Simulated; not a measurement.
# Phosphine (PH₃): from a rough start to a minimum

Aim: relax phosphine (PH₃) from a cheap starting geometry, check the end point by its vibrations and derive ideal-gas thermochemistry, and look at its orbitals and charge.

The runs use an electronic-structure code, Gaussian basis; RKS PBE0-D4/def2-TZVP.

Levels to be run: relaxation at PBE0-D4/def2-TZVP; harmonic vibrations at the same level; a single point in def2-TZVPP for the fields.

## 1. Starting geometry

SMILES `P`, 4 atoms, charge 0, spin multiplicity 1.

Atoms are counted from 1 here; the program's logs count them from 0.

Bond lengths: P1–H2 1.387 Å, P1–H3 1.388 Å, P1–H4 1.388 Å. Angles: H2–P1–H3 92.6°, H2–P1–H4 92.4°, H3–P1–H4 92.2°.

The start is a GFN2-xTB geometry.

## 2. Optimising with PBE0-D4/def2-TZVP

in.yaml

```yaml
crystal:
  periodic: [false, false, false]
  atoms:
    - {symbol: P, position_ang: [0.342930, -0.324040, -0.328340]}
    - {symbol: H, position_ang: [0.612900, -0.030520, 1.000520]}
    - {symbol: H, position_ang: [-0.980130, -0.641150, -0.055640]}
    - {symbol: H, position_ang: [0.024300, 0.995700, -0.616530]}
basis:
  gaussian: {orbitals: def2-TZVP}
hamiltonian: {xc: pbe0, dispersion: d4}
relax: {f_tol: 0.005, max_steps: 150}
```

Started as:

```
> dft run in.yaml --threads 2 --pin off --events-out ev --progress --plain --max-ram 32768MiB --backend cpu
```

The runs that follow: Vibrations by finite differences; Fields at the relaxed geometry.

Q: Predict the results of all the runs planned. Wanted: point group; shift from the start; total energy; dispersion term; dipole moment; lowest, highest wavenumber; zero-point energy; HOMO, LUMO.

As calculated:

| quantity | value |
| --- | --- |
| point group | C3v |
| steps | 4 |
| shift from the start (rms) | 0.029 Å |
| total energy | -9333.9657 eV |
| dispersion term | -24 meV |
| dipole moment | 0.70 D |
| lowest, highest wavenumber | 1004, 2424 cm⁻¹ |
| zero-point energy | 63.0 kJ/mol |
| entropy at 298.15 K | 210.2 J/(mol K) |
| HOMO, LUMO | -7.86, 0.78 eV |

**Reading.** The atoms moved 0.029 Å (rms) from the start; the bond that changed most is P1–H2, from 1.387 to 1.420 Å. All wavenumbers are real, so the end point is a minimum. The stiffest mode, 2424 cm⁻¹, is a P–H stretch. Harmonic hybrid wavenumbers usually lie a few per cent above measured fundamentals. The largest Mulliken charge, -0.26 e, sits on P1. The HOMO lies mostly on P1 69 %; H2, H3, H4 about 10 % each and the LUMO on P1 45 %; H2 25 %.

**Sources of the measured values.**

From a printed reference work, data compilation, for the gas of H3P: vibrational band 992 cm⁻¹; vibrational band 2322.9 cm⁻¹; vibrational band 2327.7 cm⁻¹.

From “Spectroscopic parameters of phosphine, PH3, in its ground vibrational state”, 2013, arxiv:1305.1138, for the gas of H3P: dipole moment 0.57395 ± 0.00003 D.

CRC Handbook of Chemistry and Physics reports, for the gas of H3P at 298.15 K: entropy 210.2 J/mol/K.

Wall-clock times with 4 atoms in the input: PBE0-D4/def2-TZVPP single point, 0.65 s; PBE0-D4/def2-TZVP relaxation, 2.5 s; PBE0-D4/def2-TZVP vibrational analysis, 8.5 s. They ran on 2 threads (processor not recorded). This isn't a like-for-like benchmark. The program was a development build.
